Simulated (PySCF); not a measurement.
# CO (carbon monoxide): r2SCAN/STO-3G

Aim: the energy change on altering one bond length of CO (carbon monoxide) at r2SCAN/STO-3G, from 2 runs. 

Program for the calculation: PySCF 2.14.0.

33 further runs of the same task are left out: 15 that didn't finish, 18 set aside as unsound or not needed.

**What is known from experiment.**

The most precise values are for electronically excited states of the gas, and each belongs to one isotopologue and one vibrational level. Term energies are counted from the lowest rovibrational level of $X\,^1\Sigma^+$.

For $^{13}\mathrm{C}^{17}\mathrm{O}$, Fourier-transform emission and vacuum-ultraviolet absorption spectra place the $v=0$ levels of $A\,^1\Pi$, $B\,^1\Sigma^+$ and $C\,^1\Sigma^+$ at $64757.7221 \pm 0.0010$, $86917.1236 \pm 0.0014$ and $91918.9416 \pm 0.0017\ \mathrm{cm^{-1}}$, the errors being one standard deviation of the fit only [3]. The absolute accuracy of the $B$ and $C$ energies is no better than $0.04\ \mathrm{cm^{-1}}$. The energy of $A\,^1\Pi$ between potential minima lies roughly $300\ \mathrm{cm^{-1}}$ above its $v=0$ term value, because the zero-point energy falls on excitation.

For $^{12}\mathrm{C}^{16}\mathrm{O}$, absorption and laser data give $A\,^1\Pi$ levels at $67675.9408 \pm 0.0006$ ($v=2$), $69088.368 \pm 0.018$ ($v=3$) and $70465.956 \pm 0.007\ \mathrm{cm^{-1}}$ ($v=4$) [6]. The successive spacings, $1412.43$ and $1377.59\ \mathrm{cm^{-1}}$, test an anharmonic potential curve rather than a harmonic frequency.

All these $A\,^1\Pi$ energies are deperturbed: the mixing with neighbouring states has been removed in a fit. They therefore compare with a calculation of the uncoupled state, not directly with observed lines. The mixing matters, since $I\,^1\Sigma^-$ ($v=3$) lies at $67696.79 \pm 0.03\ \mathrm{cm^{-1}}$ [6], only $21\ \mathrm{cm^{-1}}$ above $A\,^1\Pi$ ($v=2$).

The rotational constants of $^{13}\mathrm{C}^{17}\mathrm{O}$ include $1.493035 \pm 0.000018$ and $1.472586 \pm 0.000016\ \mathrm{cm^{-1}}$ for deperturbed $A\,^1\Pi$ with $v=0$ and $1$, and $1.8132349 \pm 0.0000093$ and $1.8095821 \pm 0.0000082\ \mathrm{cm^{-1}}$ for the $v=0$ levels of $B\,^1\Sigma^+$ and $C\,^1\Sigma^+$ [3]. They are to be compared with calculated $B_v$, using the masses of this isotopologue, and not with $B_e$.

For $d\,^3\Delta$ ($v=4$) in $^{12}\mathrm{C}^{16}\mathrm{O}$, absorption by gas at 900 K gives a spin-orbit constant of $-16.52 \pm 0.01\ \mathrm{cm^{-1}}$ and a spin-spin constant of $1.15 \pm 0.03\ \mathrm{cm^{-1}}$, from a fit that held the $A\,^1\Pi$ term energies and rotational constants at earlier values [1]. Both are effective parameters of that fit.

Higher up, laser photodissociation of $^{13}\mathrm{C}^{16}\mathrm{O}$ in a supersonic beam gives a band head at $107201.3 \pm 1.5\ \mathrm{cm^{-1}}$ for the $(5p\sigma)\,^1\Sigma^+$ state and an $R(0)$ line at $107291.4 \pm 1.5\ \mathrm{cm^{-1}}$ for $(5p\pi)\,^1\Pi$, both with $v'=0$ [5]. Neither is a vertical excitation energy.

The thermochemical values come from reference works and serve as general checks. At 298 K they are a formation enthalpy of $-110.54\ \mathrm{kJ/mol}$ [2], a combustion enthalpy of $-283.0\ \mathrm{kJ}$ per mole of CO [8] and a dissociation enthalpy of $256.9\ \mathrm{kcal/mol}$ [4], which is not a well depth. The standard entropy is $197.6\ \mathrm{J/(mol\,K)}$ [7].

The stretching band at $2090\ \mathrm{cm^{-1}}$ belongs to $\mathrm{C}^{18}\mathrm{O}$ formed in an electron-irradiated $^{13}\mathrm{C}^{18}\mathrm{O}{:}\mathrm{CS_2}$ ice at 7 K [9]. It is an anharmonic fundamental of a molecule in a solid, and so only an approximate guide to the free one.

Sources

[1] "VUV-synchrotron absorption studies of N$_2$ and CO at 900 K" (2015, arXiv:1501.03195)
[2] a printed reference work, on heat capacity and heats of formation for combustion
[3] "Fourier-transform spectroscopy of $^{13}$C$^{17}$O and deperturbation analysis of the A$^1\Pi$ ($\nu$ = 0 - 3) levels" (2022, arXiv:2204.11466)
[4] a printed reference work, on bond dissociation energies of gaseous molecules
[5] "Strong and selective isotope effect in the vacuum ultraviolet photodissociation branching ratios of carbon monoxide" (2019, doi:10.1038/s41467-019-11086-z)
[6] "Spectroscopy and perturbation analysis of the CO A$^1\Pi-$X$^1\Sigma^+$ (2,0), (3,0) and (4,0) bands" (2015, arXiv:1510.02509)
[7] a printed reference work, on thermochemical and physical properties of inorganic compounds
[8] a printed reference work, on standard thermochemical data of inorganic and organic substances
[9] "Ice origins of OCS and chemistry of CS2-bearing ice mantles" (2024, arXiv:2410.07736)

The runs below aren't set against these values.

## 1. The structure to begin with

The species is CO (2 atoms), meant as a singlet with charge 0. As SMILES, `[C-]#[O+]`. The shape is that of a PBE0-D4/def2-TZVP optimisation.

Bond lengths: C1–O2 1.123 Å.

## 2. The energy at r2SCAN/STO-3G

input.py reads:

```python
from pyscf import gto, dft

system = gto.M(
    atom=[
    ('C', (0.479900, -0.155100, 0.247200)),
    ('O', (-0.479900, 0.155100, -0.247200)),
],
    verbose=3,
    charge=0,
    basis='sto-3g',
    max_memory=1860,
)

mf = dft.RKS(system, xc='r2scan')
mf.conv_tol = 1e-10
mf.grids.level = 5
mf.kernel()
if not mf.converged:
    mf = mf.newton().run(mf.mo_coeff, mf.mo_occ)

energy = mf.e_tot
print('E(%s) = %.9f' % ('R2SCAN', energy))
```

Run with:

```sh
$ OMP_NUM_THREADS=1 python input.py
```

Log:

```text
converged SCF energy = -111.729703386005
E(R2SCAN) = -111.729703386
```

It took 1.4 s on 1 thread of Arm Neoverse V1, shared host; peak memory 0.15 GiB.

## 3. The distorted shape at the same level

run.py reads:

```python
from pyscf import gto, dft

mol = gto.M(
    atom=[
    ('C', (1.631637, -0.527333, 0.840468)),
    ('O', (-0.479900, 0.155100, -0.247200)),
],
    max_memory=1860,
    basis='sto-3g',
    spin=0,
    verbose=4,
    charge=0,
)

myscf = dft.RKS(mol, xc='r2scan')
myscf.conv_tol = 1e-10
myscf.grids.level = 5
myscf.kernel()
if not myscf.converged:
    myscf = myscf.newton().run(myscf.mo_coeff, myscf.mo_occ)

etot = myscf.e_tot
print(f'total energy: {etot:.8f} hartree')
```

Run with:

```sh
$ OMP_NUM_THREADS=1 python run.py
```

Log:

```text
PySCF version 2.14.0

[INPUT] num. atoms = 2
[INPUT] num. electrons = 14
[INPUT] charge = 0
[INPUT] spin (= nelec alpha-beta = 2S) = 0
[INPUT] symmetry False subgroup None
[INPUT] Mole.unit = angstrom
[INPUT] Symbol           X                Y                Z      unit          X                Y                Z       unit  Magmom
[INPUT]  1 C      1.631637000000  -0.527333000000   0.840468000000 AA    3.083347064707  -0.996514946445   1.588254336461 Bohr   0.0
[INPUT]  2 O     -0.479900000000   0.155100000000  -0.247200000000 AA   -0.906879567179   0.293096521920  -0.467140297992 Bohr   0.0

nuclear repulsion = 10.2781950558084
number of shells = 6
number of NR pGTOs = 30
number of NR cGTOs = 10
basis = sto-3g
ecp = {}

******** <class 'pyscf.dft.rks.RKS'> ********
method = RKS
initial guess = minao
damping factor = 0
level_shift factor = 0
DIIS = <class 'pyscf.scf.diis.CDIIS'>
diis_start_cycle = 1
diis_space = 8
diis_damp = 0
SCF conv_tol = 1e-10
SCF conv_tol_grad = None
SCF max_cycles = 50
direct_scf = True
direct_scf_tol = 1e-13
XC library pyscf.dft.libxc version 7.0.0
    S. Lehtola, C. Steigemann, M. J.T. Oliveira, and M. A.L. Marques.,  SoftwareX 7, 1–5 (2018)
XC functionals = r2scan
    J. W. Furness, A. D. Kaplan, J. Ning, J. P. Perdew, and J. Sun.,  J. Phys. Chem. Lett. 11, 8208-8215 (2020)
    J. W. Furness, A. D. Kaplan, J. Ning, J. P. Perdew, and J. Sun.,  J. Phys. Chem. Lett. 11, 9248-9248 (2020)
    J. W. Furness, A. D. Kaplan, J. Ning, J. P. Perdew, and J. Sun.,  J. Phys. Chem. Lett. 11, 8208-8215 (2020)
    J. W. Furness, A. D. Kaplan, J. Ning, J. P. Perdew, and J. Sun.,  J. Phys. Chem. Lett. 11, 9248-9248 (2020)
radial grids:
    Treutler-Ahlrichs [JCP 102, 346 (1995); DOI:10.1063/1.469408] (M4) radial grids

becke partition: Becke, JCP 88, 2547 (1988); DOI:10.1063/1.454033
pruning grids: <function nwchem_prune>
grids dens level: 5
symmetrized grids: False
atomic radii adjust function: <function treutler_atomic_radii_adjust>
small_rho_cutoff = 0
Set gradient conv threshold to 1e-05
Initial guess from minao.
tot grids = 85960
init E= -111.103193230293
  HOMO = -0.247609430293875  LUMO = -0.0714384840338759  gap/eV = 4.79386
cycle= 1 E= -109.753952154697  delta_E= 1.35  |g|= 0.843  |ddm|= 1.68
  HOMO = 0.256927356560643  LUMO = 0.919611944822517  gap/eV = 18.03257
cycle= 2 E= -103.27639047493  delta_E= 6.48  |g|= 0.504  |ddm|= 4.85
  HOMO = 0.343053404116015  LUMO = 0.745341171464669  gap/eV = 10.94681
cycle= 3 E= -109.42790964188  delta_E= -6.15  |g|= 0.39  |ddm|= 4.91
  HOMO = -0.0536703469145817  LUMO = 0.324820703923089  gap/eV = 10.29927
cycle= 4 E= -109.522750121847  delta_E= -0.0948  |g|= 0.345  |ddm|= 0.455
  HOMO = 0.0959871331851003  LUMO = 0.75692740375954  gap/eV = 17.98510
cycle= 5 E= -103.289422119658  delta_E= 6.23  |g|= 0.519  |ddm|=  4.9
  HOMO = -0.1016366235746  LUMO = 0.553257054939251  gap/eV = 17.82056
cycle= 6 E= -103.306541329822  delta_E= -0.0171  |g|= 0.576  |ddm|= 0.0474
  HOMO = -0.0336258151127039  LUMO = 0.35163676527694  gap/eV = 10.48353
cycle= 7 E= -109.467716070551  delta_E= -6.16  |g|= 0.396  |ddm|=  4.9
  HOMO = -0.0370731883676781  LUMO = 0.348861567536794  gap/eV = 10.50182
cycle= 8 E= -109.471161408029  delta_E= -0.00345  |g|= 0.394  |ddm|= 0.0156
  HOMO = 0.00447898601181762  LUMO = 0.388480620267409  gap/eV = 10.44922
cycle= 9 E= -109.47684738134  delta_E= -0.00569  |g|= 0.379  |ddm|= 0.0365
  HOMO = -0.203042792973843  LUMO = 0.168482698663174  gap/eV = 10.10972
cycle= 10 E= -109.510156590706  delta_E= -0.0333  |g|= 0.455  |ddm|= 0.124
  HOMO = -0.207547604173609  LUMO = 0.4402177727863  gap/eV = 17.62659
[... cycles 11 to 40 left out ...]
cycle= 41 E= -109.591795419574  delta_E= 0.0387  |g|= 0.584  |ddm|= 0.213
  HOMO = -0.0751071853101629  LUMO = -0.0231351315989862  gap/eV = 1.41423
cycle= 42 E= -110.429937744956  delta_E= -0.838  |g|=  1.2  |ddm|= 1.19
  HOMO = -0.19439240479834  LUMO = 0.160673797618175  gap/eV = 9.66184
cycle= 43 E= -103.467547443957  delta_E= 6.96  |g|= 1.12  |ddm|= 4.56
  HOMO = -0.213997972744317  LUMO = 0.16990444159629  gap/eV = 10.44652
cycle= 44 E= -103.444739398978  delta_E= 0.0228  |g|= 1.06  |ddm|= 0.0312
  HOMO = -0.194260993444835  LUMO = 0.142557410460601  gap/eV = 9.16530
cycle= 45 E= -103.483489964723  delta_E= -0.0388  |g|= 1.17  |ddm|= 0.051
  HOMO = -0.11034248870778  LUMO = -0.00958565956016717  gap/eV = 2.74173
cycle= 46 E= -110.015904496927  delta_E= -6.53  |g|= 1.09  |ddm|=  4.7
  HOMO = -0.15584143425106  LUMO = 0.0161653693292046  gap/eV = 4.68054
cycle= 47 E= -109.752889246956  delta_E= 0.263  |g|= 0.865  |ddm|= 0.394
  HOMO = -0.222353997593827  LUMO = 0.213023445208022  gap/eV = 11.84722
cycle= 48 E= -103.413662889022  delta_E= 6.34  |g|= 0.956  |ddm|= 4.81
  HOMO = -0.224438943581087  LUMO = 0.200496693291217  gap/eV = 11.56309
cycle= 49 E= -103.418716071612  delta_E= -0.00505  |g|= 0.977  |ddm|= 0.0212
  HOMO = -0.198804046725196  LUMO = 0.157480667479405  gap/eV = 9.69500
cycle= 50 E= -103.464065577866  delta_E= -0.0453  |g|= 1.12  |ddm|= 0.0646
SCF not converged.
SCF energy = -103.464065577866

******** <class 'pyscf.soscf.newton_ah.SecondOrderRKS'> ********
method = SecondOrderRKS
initial guess = minao
damping factor = 0
level_shift factor = 0
DIIS = <class 'pyscf.scf.diis.CDIIS'>
diis_start_cycle = 1
diis_space = 8
diis_damp = 0
SCF conv_tol = 1e-10
SCF conv_tol_grad = None
SCF max_cycles = 50
direct_scf = True
direct_scf_tol = 1e-13
XC library pyscf.dft.libxc version 7.0.0
    S. Lehtola, C. Steigemann, M. J.T. Oliveira, and M. A.L. Marques.,  SoftwareX 7, 1–5 (2018)
XC functionals = r2scan
    J. W. Furness, A. D. Kaplan, J. Ning, J. P. Perdew, and J. Sun.,  J. Phys. Chem. Lett. 11, 8208-8215 (2020)
    J. W. Furness, A. D. Kaplan, J. Ning, J. P. Perdew, and J. Sun.,  J. Phys. Chem. Lett. 11, 9248-9248 (2020)
    J. W. Furness, A. D. Kaplan, J. Ning, J. P. Perdew, and J. Sun.,  J. Phys. Chem. Lett. 11, 8208-8215 (2020)
    J. W. Furness, A. D. Kaplan, J. Ning, J. P. Perdew, and J. Sun.,  J. Phys. Chem. Lett. 11, 9248-9248 (2020)
radial grids:
    Treutler-Ahlrichs [JCP 102, 346 (1995); DOI:10.1063/1.469408] (M4) radial grids

becke partition: Becke, JCP 88, 2547 (1988); DOI:10.1063/1.454033
pruning grids: <function nwchem_prune>
grids dens level: 5
symmetrized grids: False
atomic radii adjust function: <function treutler_atomic_radii_adjust>
small_rho_cutoff = 0
******** <class 'pyscf.dft.rks.RKS'> Newton solver flags ********
SCF tol = 1e-10
conv_tol_grad = None
max. SCF cycles = 50
direct_scf = True
direct_scf_tol = 1e-13
max_cycle_inner = 12
max_stepsize = 0.05
ah_start_tol = 1e+09
ah_level_shift = 0
ah_conv_tol = 1e-12
ah_lindep = 1e-14
ah_start_cycle = 1
ah_max_cycle = 40
ah_grad_trust_region = 2.5
kf_interval = 4
kf_trust_region = 5
canonicalization = True
Set conv_tol_grad to 1e-05
  HOMO = 1.01331494115458  LUMO = 1.48798374071685  gap/eV = 12.91640
Initial guess E= -103.464065577866  |g|= 1.12227
macro= 0  E= -104.315385737723  delta_E= -0.85132  |g|= 1.12227  1 KF 6 JK
macro= 1  E= -110.321532213699  delta_E= -6.00615  |g|= 3.00889  3 KF 15 JK
macro= 2  E= -110.994679006672  delta_E= -0.673147  |g|= 1.03868  3 KF 15 JK
macro= 3  E= -111.208125200317  delta_E= -0.213446  |g|= 0.286526  3 KF 13 JK
macro= 4  E= -111.249057131855  delta_E= -0.0409319  |g|= 0.264971  2 KF 7 JK
macro= 5  E= -111.255487631779  delta_E= -0.0064305  |g|= 0.0128422  3 KF 10 JK
macro= 6  E= -111.255491409321  delta_E= -3.77754e-06  |g|= 6.95745e-05  2 KF 10 JK
macro= 7  E= -111.255491409321  delta_E= 1.42109e-14  |g|= 6.95121e-07  1 KF 2 JK
Canonicalize SCF orbitals
macro X = 8  E=-111.255491409321  |g|= 6.95121e-07  total 19 KF 87 JK
converged SCF energy = -111.255491409321
total energy: -111.25549141 hartree
```

It took 9.3 s on 1 thread of Arm Neoverse V1, shared host; peak memory 0.19 GiB.

## 4. What came out

At r2SCAN/STO-3G:

| quantity | value |
| --- | --- |
| first shape: total energy | -111.72970 Eh |
| first shape: dipole moment | 0.52 D |
| first shape: HOMO energy | -6.18 eV |
| first shape: LUMO energy | 1.74 eV |
| first shape: HOMO–LUMO gap | 7.92 eV |
| distorted shape: total energy | -111.25549 Eh |
| distorted shape: dipole moment | 1.22 D |
| distorted shape: HOMO energy | -2.30 eV |
| distorted shape: LUMO energy | -1.78 eV |
| distorted shape: HOMO–LUMO gap | 0.52 eV |
| energy change with the C1–O2 bond stretched from 1.123 to 2.471 Å | 12.904 eV |

What this shows: One bond (distorted shape) is far stretched, which a spin-restricted single reference describes badly; a broken-symmetry solution may lie lower. With the C1–O2 bond stretched from 1.123 to 2.471 Å the energy rises by 12.90 eV (298 kcal/mol). The first shape isn't relaxed at this level, so the change isn't measured from a minimum. A restricted reference can't describe the breaking bond well at this length. The minimal basis adds a large error of its own.
